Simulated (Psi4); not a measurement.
**SO3 (sulfur trioxide) at PBE/6-311+G(d,p)**

Aim: the vertical electron affinity of SO3 (sulfur trioxide) at PBE/6-311+G**, from 2 runs. 

The results are computed with Psi4 1.11.

7 further runs of the same task are left out: 6 that didn't finish, 1 set aside as unsound or not needed.

**Experimental background.**

Sulfur trioxide, SO₃, free molecule

The free SO₃ molecule is planar with D₃h symmetry, its three equivalent S–O bonds having strong multiple-bond character and a length of 1.4198 Å from infrared spectroscopy, a compiled value [8]. Removing one oxygen atom to leave SO₂ takes 342.7 kJ/mol in a reference compilation [7]. A static well depth exceeds the zero-kelvin dissociation energy by roughly 14 kJ/mol, the zero-point energy lost when the bond breaks.

For formation of the gas from the elements, reference works give enthalpies of −94.6 kcal/mol at 298.16 K [1], −94.39 kcal/mol at 298.15 K [2] and −395.4 kJ/mol [3]; these agree to within about 1 kJ/mol. The compiled standard molar entropy of the gas is 256.65 J/(mol K) at 298.15 K [4].

The electrons are firmly held, with a compiled first ionisation energy of 12.82 eV [6]. The oxygen atoms are only weakly basic: the compiled proton affinity is 588.3 kJ/mol [5], well below that of water.

The asymmetric stretch ν₃ is represented by an infrared band at 1396 cm⁻¹, assigned to SO₃ in an SO₂-containing mixed ice irradiated with soft X-rays at 50 K [9]. The same table also lists the band for unirradiated ice at 90 K [9], which makes its assignment to an irradiation product uncertain. It belongs in any case to a molecule in ice, and is a poor reference for the free molecule.

Sources

[1] a printed reference work, on thermodynamic properties and molecular dipole moments tables
[2] a printed reference work, on heats and free energies of formation of compounds
[3] a printed reference work, on standard thermodynamic properties of inorganic and organic substances
[4] a printed reference work, on thermochemical data of inorganic oxides and sulfates
[5] a printed reference work, on gas-phase proton affinities of small molecules
[6] a printed reference work, on ionisation energies of gas-phase atoms and small molecules
[7] a printed reference work, on melting points, boiling points and bond dissociation energies
[8] a printed reference work, on gas-phase molecular structures of inorganic molecules
[9] "The effect of broadband soft X-rays in SO2-containing ices: Implication on the photochemistry of ices towards young stellar objects" (2015, arXiv:1509.00237)

The runs below aren't set against these values.

**1. The molecule**

SO3 has 4 atoms, charge 0, and is taken as a singlet. As SMILES, `O=S(=O)=O`. The shape is that of a PBE0-D4/def2-TZVP optimisation.

Bond lengths: O1–S2 1.419 Å, S2–O3 1.419 Å, S2–O4 1.419 Å. Angles: O1–S2–O3 120.0°, O1–S2–O4 120.0°, O3–S2–O4 120.0°.

**2. Energy and gradient at PBE/6-311+G(d,p)**

o3s.in reads:

```
memory 2200 MB

molecule {
  0 1
  O     -1.121570    -0.684610     0.536720
  S      0.000010    -0.000030    -0.000040
  O      1.308940    -0.327680     0.440460
  O     -0.187380     1.012320    -0.977150
  symmetry c1
  no_reorient
  no_com
}

set puream true
set e_convergence 1e-09
set d_convergence 1e-08
set scf_type pk
set dft_radial_points 99
set dft_spherical_points 590

e, wfn = gradient("pbe/6-311+G**", return_wfn=True)
oeprop(wfn, "MULLIKEN_CHARGES", "WIBERG_LOWDIN_INDICES", "DIPOLE", title="PBE")
print_variables()
```

Command:

```
$ psi4 o3s.in o3s.out -n 1
```

o3s.out:

```text
Psi4 1.11 release

gradient() will perform analytic gradient computation.

   => Loading Basis Set <=

    Name: 6-311+G**
    Role: ORBITAL
    Keyword: BASIS

         ---------------------------------------------------------
                                   SCF
                              RKS Reference
                        1 Threads,   2098 MiB Core
         ---------------------------------------------------------

  ==> Geometry <==

    Molecular point group: c1
    Full point group: C1

    Geometry (in Angstrom), charge = 0, multiplicity = 1:

       Center              X                  Y                   Z               Mass
    ------------   -----------------  -----------------  -----------------  -----------------
         O           -1.121570000000    -0.684610000000     0.536720000000    15.994914619570
         S            0.000010000000    -0.000030000000    -0.000040000000    31.972071174400
         O            1.308940000000    -0.327680000000     0.440460000000    15.994914619570
         O           -0.187380000000     1.012320000000    -0.977150000000    15.994914619570

  Running in c1 symmetry.

  Rotational constants: A =      0.34875  B =      0.34874  C =      0.17437 [cm^-1]
  Rotational constants: A =  10455.37159  B =  10455.06675  C =   5227.60959 [MHz]
  Nuclear repulsion =  184.488954358715631

  Charge       = 0
  Multiplicity = 1
  Electrons    = 40
  Nalpha       = 20
  Nbeta        = 20

  ==> Algorithm <==

  SCF Algorithm Type is PK.
  DIIS enabled.
  MOM disabled.
  Fractional occupation disabled.
  Guess Type is SAD.
  Energy threshold   = 1.00e-09
  Density threshold  = 1.00e-08
  Integral threshold = 1.00e-12

  ==> Primary Basis <==

  Basis Set: 6-311+G**
    Blend: 6-311+G**
    Number of shells: 44
    Number of basis functions: 96
    Number of Cartesian functions: 100
    Spherical Harmonics?: true
    Max angular momentum: 2

  ==> DFT Potential <==

   => LibXC <=

    Version 7.1.2

   => Composite Functional: PBE <=

    PBE GGA Exchange-Correlation Functional

    Deriv               =              1
    GGA                 =           TRUE
    Meta                =          FALSE

    Exchange Hybrid     =          FALSE
    MP2 Hybrid          =          FALSE

   => Exchange Functionals <=

    1.0000     XC_GGA_X_PBE

   => Correlation Functionals <=

    1.0000     XC_GGA_C_PBE

   => LibXC Density Thresholds  <==

    XC_GGA_C_PBE:  1.00E-12
    XC_GGA_X_PBE:  1.00E-15

   => Molecular Quadrature <=

    Radial Scheme          =       TREUTLER
    Pruning Scheme         =           NONE
    Nuclear Scheme         =       TREUTLER

    Blocking Scheme        =         OCTREE
    BS radius alpha        =              1
    Pruning alpha          =              1
    Radial Points          =             99
    Spherical Points       =            590
    Total Points           =         227349
    Total Blocks           =           1730
    Max Points             =            256
    Max Functions          =             96
    Weights Tolerance      =       1.00E-15

  ==> Integral Setup <==

  Using in-core PK algorithm.
   Calculation information:
      Number of atoms:                   4
      Number of AO shells:              44
      Number of primitives:             82
      Number of atomic orbitals:       100
      Number of basis functions:        96

      Integral cutoff                 1.00e-12
      Number of threads:                 1

  Performing in-core PK
  Using 21682992 doubles for integral storage.
  We computed 448904 shell quartets total.
  Whereas there are 490545 unique shell quartets.

  ==> DiskJK: Disk-Based J/K Matrices <==

    J tasked:                  Yes
    K tasked:                   No
    wK tasked:                  No
    Memory [MiB]:             1074
    Schwarz Cutoff:          1E-12

  Cached 100.0% of DFT collocation blocks in 0.488 [GiB].

  Minimum eigenvalue in the overlap matrix is 4.8154925465E-04.
  Reciprocal condition number of the overlap matrix is 7.1819510950E-05.
    Using symmetric orthogonalization.

  ==> Pre-Iterations <==

  SCF Guess: Superposition of Atomic Densities via on-the-fly atomic UHF (no occupation information).

   -------------------------
    Irrep   Nso     Nmo
   -------------------------
     A         96      96
   -------------------------
    Total      96      96
   -------------------------

  ==> Iterations <==

                        Total Energy        Delta E     RMS |[F,P]|

   @RKS iter SAD:  -623.83791573028316   -6.23838e+02   0.00000e+00
   @RKS iter   1:  -623.05615003083722    7.81766e-01   1.16259e-02 DIIS/ADIIS
   @RKS iter   2:  -621.87873660594880    1.17741e+00   2.17212e-02 DIIS/ADIIS
   @RKS iter   3:  -623.46047141307918   -1.58173e+00   1.78559e-03 DIIS/ADIIS
   @RKS iter   4:  -623.46741374171711   -6.94233e-03   6.07530e-04 DIIS/ADIIS
   @RKS iter   5:  -623.46876438806703   -1.35065e-03   5.29000e-05 DIIS
   @RKS iter   6:  -623.46877196664900   -7.57858e-06   1.09311e-05 DIIS
   @RKS iter   7:  -623.46877206091301   -9.42640e-08   9.31495e-06 DIIS
   @RKS iter   8:  -623.46877236694934   -3.06036e-07   5.16880e-07 DIIS
   @RKS iter   9:  -623.46877236788794   -9.38599e-10   2.85736e-08 DIIS
   @RKS iter  10:  -623.46877236789021   -2.27374e-12   1.14056e-08 DIIS
   @RKS iter  11:  -623.46877236788987    3.41061e-13   1.16627e-08 DIIS
   @RKS iter  12:  -623.46877236788987    0.00000e+00   1.13588e-10 DIIS
  Energy and wave function converged.

  ==> Post-Iterations <==

   Electrons on quadrature grid:
      Ntotal   =   40.0000000386 ; deviation = 3.862e-08

    Orbital Energies [Eh]
    ---------------------

    Doubly Occupied:

       1A    -88.297391     2A    -18.828126     3A    -18.828124
       4A    -18.828113     5A     -7.917299     6A     -5.937554
       7A     -5.935772     8A     -5.935772     9A     -1.149658
      10A     -1.018834    11A     -1.018830    12A     -0.578081
      13A     -0.523856    14A     -0.489487    15A     -0.489486
      16A     -0.385930    17A     -0.385929    18A     -0.366133
      19A     -0.366130    20A     -0.305110

    Virtual:

      21A     -0.132912    22A     -0.132706    23A      0.029273
      24A      0.030889    25A      0.040065    26A      0.040065
      27A      0.113806    28A      0.113810    29A      0.146684
      30A      0.158844    31A      0.158845    32A      0.162721
      33A      0.162727    34A      0.216309    35A      0.233798
      36A      0.236862    37A      0.251445    38A      0.251446
      39A      0.265508    40A      0.306400    41A      0.306401
      42A      0.407558    43A      0.407558    44A      0.565641
      45A      0.568627    46A      0.568629    47A      0.863359
      48A      0.867950    49A      0.867955    50A      0.963628
      51A      0.963631    52A      0.976535    53A      1.034755
      54A      1.035249    55A      1.035252    56A      1.040992
      57A      1.071310    58A      1.071322    59A      1.373328
      60A      1.434568    61A      1.434572    62A      1.462087
      63A      1.667425    64A      1.667433    65A      2.568776
      66A      2.628332    67A      2.628334    68A      2.631409
      69A      2.641641    70A      2.641644    71A      2.659204
      72A      2.748836    73A      2.821939    74A      2.821945
      75A      2.993675    76A      2.993689    77A      3.209219
      78A      3.444330    79A      3.444341    80A      4.749021
      81A      4.749026    82A      4.781283    83A      4.781286
      84A      4.803390    85A      4.808604    86A      4.832062
      87A      5.129418    88A      5.129426    89A      7.940418
      90A     16.838880    91A     17.195454    92A     17.195466
      93A     49.339861    94A     49.384225    95A     49.384228
      96A    188.396379

    Final Occupation by Irrep:
              A
    DOCC [    20 ]
    NA   [    20 ]
    NB   [    20 ]

  @RKS Final Energy:  -623.46877236788987

   => Energetics <=

    Nuclear Repulsion Energy =            184.4889543587156311
    One-Electron Energy =               -1224.3745476054598385
    Two-Electron Energy =                 467.6028440478719403
    DFT Exchange-Correlation Energy =     -51.1860231690175596
    Empirical Dispersion Energy =           0.0000000000000000
    VV10 Nonlocal Energy =                  0.0000000000000000
    Total Energy =                       -623.4687723678898692

Computation Completed

Properties will be evaluated at   0.000000,   0.000000,   0.000000 [a0]

Properties computed using the SCF density matrix

 Multipole Moments:

 ------------------------------------------------------------------------------------
     Multipole            Electronic (a.u.)      Nuclear  (a.u.)        Total (a.u.)
 ------------------------------------------------------------------------------------

 L = 1.  Multiply by 2.5417464519 to convert [e a0] to [Debye]
 Dipole X            :         -0.0001170            0.0001512            0.0000341
 Dipole Y            :          0.0003985           -0.0004535           -0.0000550
 Dipole Z            :          0.0006810           -0.0007559           -0.0000749
 Magnitude           :                                                    0.0000990

 ------------------------------------------------------------------------------------

	total time  =         14 seconds =       0.23 minutes

         ------------------------------------------------------------
                                   SCF GRAD
         ------------------------------------------------------------

  ==> Geometry <==

    Molecular point group: c1
    Full point group: C1

    Geometry (in Angstrom), charge = 0, multiplicity = 1:

       Center              X                  Y                   Z               Mass
    ------------   -----------------  -----------------  -----------------  -----------------
         O           -1.121570000000    -0.684610000000     0.536720000000    15.994914619570
         S            0.000010000000    -0.000030000000    -0.000040000000    31.972071174400
         O            1.308940000000    -0.327680000000     0.440460000000    15.994914619570
         O           -0.187380000000     1.012320000000    -0.977150000000    15.994914619570

  Nuclear repulsion =  184.488954358715631

  ==> Basis Set <==

  Basis Set: 6-311+G**
    Blend: 6-311+G**
    Number of shells: 44
    Number of basis functions: 96
    Number of Cartesian functions: 100
    Spherical Harmonics?: true
    Max angular momentum: 2

  ==> DirectJKGrad: Integral-Direct SCF Gradients <==

    Gradient:                    1
    J tasked:                  Yes
    K tasked:                   No
    wK tasked:                  No
    Integrals threads:           1
    Schwarz Cutoff:          1E-12

  ==> DFT Potential <==

   => LibXC <=

    Version 7.1.2

   => Composite Functional: PBE <=

    PBE GGA Exchange-Correlation Functional

    Deriv               =              1
    GGA                 =           TRUE
    Meta                =          FALSE

    Exchange Hybrid     =          FALSE
    MP2 Hybrid          =          FALSE

   => Exchange Functionals <=

    1.0000     XC_GGA_X_PBE

   => Correlation Functionals <=

    1.0000     XC_GGA_C_PBE

   => LibXC Density Thresholds  <==

    XC_GGA_C_PBE:  1.00E-12
    XC_GGA_X_PBE:  1.00E-15

   => Molecular Quadrature <=

    Radial Scheme          =       TREUTLER
    Pruning Scheme         =           NONE
    Nuclear Scheme         =       TREUTLER

    Blocking Scheme        =         OCTREE
    BS radius alpha        =              1
    Pruning alpha          =              1
    Radial Points          =             99
    Spherical Points       =            590
    Total Points           =         227349
    Total Blocks           =           1730
    Max Points             =            256
    Max Functions          =             96
    Weights Tolerance      =       1.00E-15

  -Total Gradient:
     Atom            X                  Y                   Z
    ------   -----------------  -----------------  -----------------
       1        0.045306225156     0.027660623731    -0.021680213211
       2        0.000009173322    -0.000010622448    -0.000004719874
       3       -0.052845139941     0.013229969261    -0.017777016178
       4        0.007549763659    -0.040873766502     0.039458236445

	total time  =          6 seconds =       0.10 minutes

Properties will be evaluated at   0.000000,   0.000000,   0.000000 [a0]

Properties computed using the PBE density matrix

 Multipole Moments:

 ------------------------------------------------------------------------------------
     Multipole            Electronic (a.u.)      Nuclear  (a.u.)        Total (a.u.)
 ------------------------------------------------------------------------------------

 L = 1.  Multiply by 2.5417464519 to convert [e a0] to [Debye]
 Dipole X            :         -0.0001170            0.0001512            0.0000341
 Dipole Y            :          0.0003985           -0.0004535           -0.0000550
 Dipole Z            :          0.0006810           -0.0007559           -0.0000749
 Magnitude           :                                                    0.0000990

 ------------------------------------------------------------------------------------
  Mulliken Charges: (a.u.)
   Center  Symbol    Alpha    Beta     Spin     Total
       1     O     4.06131  4.06131  0.00000 -0.12261
       2     S     7.81609  7.81609  0.00000  0.36781
       3     O     4.06130  4.06130  0.00000 -0.12260
       4     O     4.06130  4.06130  0.00000 -0.12260

   Total alpha = 20.00000, Total beta = 20.00000, Total charge =  0.00000

  Wiberg Bond Indices using Orthogonal Lowdin Orbitals:

  Irrep: 1 Size: 4 x 4

                 1                   2                   3                   4

    1     0.00000000000000     2.00065684379996     0.29497136056106     0.29497132110967
    2     2.00065684379996     0.00000000000000     2.00066918966603     2.00065946504256
    3     0.29497136056106     2.00066918966603     0.00000000000000     0.29496742493368
    4     0.29497132110967     2.00065946504256     0.29496742493368     0.00000000000000

  Atomic Valences:

 #  #
 Irrep: 1
      1:    2.590599525470695
      2:    6.001985498508547
      3:    2.590607975160773
      4:    2.590598211085907

  Variable Map:
  ----------------------------------------------------------------------------
  "CURRENT ENERGY"              =>    -623.468772367890
  "CURRENT REFERENCE ENERGY"    =>    -623.468772367890
  "DD SOLVATION ENERGY"         =>       0.000000000000
  "DFT FUNCTIONAL TOTAL ENERGY" =>    -623.468772367890
  "DFT TOTAL ENERGY"            =>    -623.468772367890
  "DFT VV10 ENERGY"             =>       0.000000000000
  "DFT XC ENERGY"               =>     -51.186023169018
  "GRID ELECTRONS ALPHA"        =>      20.000000019308
  "GRID ELECTRONS BETA"         =>      20.000000019308
  "GRID ELECTRONS TOTAL"        =>      40.000000038615
  "NUCLEAR REPULSION ENERGY"    =>     184.488954358716
  "ONE-ELECTRON ENERGY"         =>   -1224.374547605460
  "PCM POLARIZATION ENERGY"     =>       0.000000000000
  "PE ENERGY"                   =>       0.000000000000
  "SCF ITERATION ENERGY"        =>    -623.468772367890
  "SCF ITERATIONS"              =>      12.000000000000
  "SCF TOTAL ENERGY"            =>    -623.468772367890
  "TWO-ELECTRON ENERGY"         =>     467.602844047872
  "XC GRID RADIAL POINTS"       =>      99.000000000000
  "XC GRID SPHERICAL POINTS"    =>     590.000000000000
  "XC GRID TOTAL POINTS"        =>  227349.000000000000

  Array Variable Map:
  ----------------------------------------------------------------------------
  "CURRENT DIPOLE"              =>       0.000034139706 ... -0.000074898216 1 by 3
  "CURRENT GRADIENT"            =>       0.045306225156 ... 0.039458236445 4 by 3
  "DFT TOTAL GRADIENT"          =>       0.045306225156 ... 0.039458236445 4 by 3
  "PBE DIPOLE"                  =>       0.000034139706 ... -0.000074898216 1 by 3
  "SCF DIPOLE"                  =>       0.000034139706 ... -0.000074898216 1 by 3
  "SCF TOTAL ENERGIES"          =>    -623.837915730283 ... -623.468772367890 1 by 13
  "SCF TOTAL GRADIENT"          =>       0.045306225156 ... 0.039458236445 4 by 3

    Psi4 run time: 0:00:20.28
```

Run time: 22 s. Hardware: 1 thread of Intel Xeon Platinum 8259CL at 2.50GHz (Skylake/Cascade Lake), shared host; peak memory 0.88 GiB.

(Continued in part 2 of 2.)
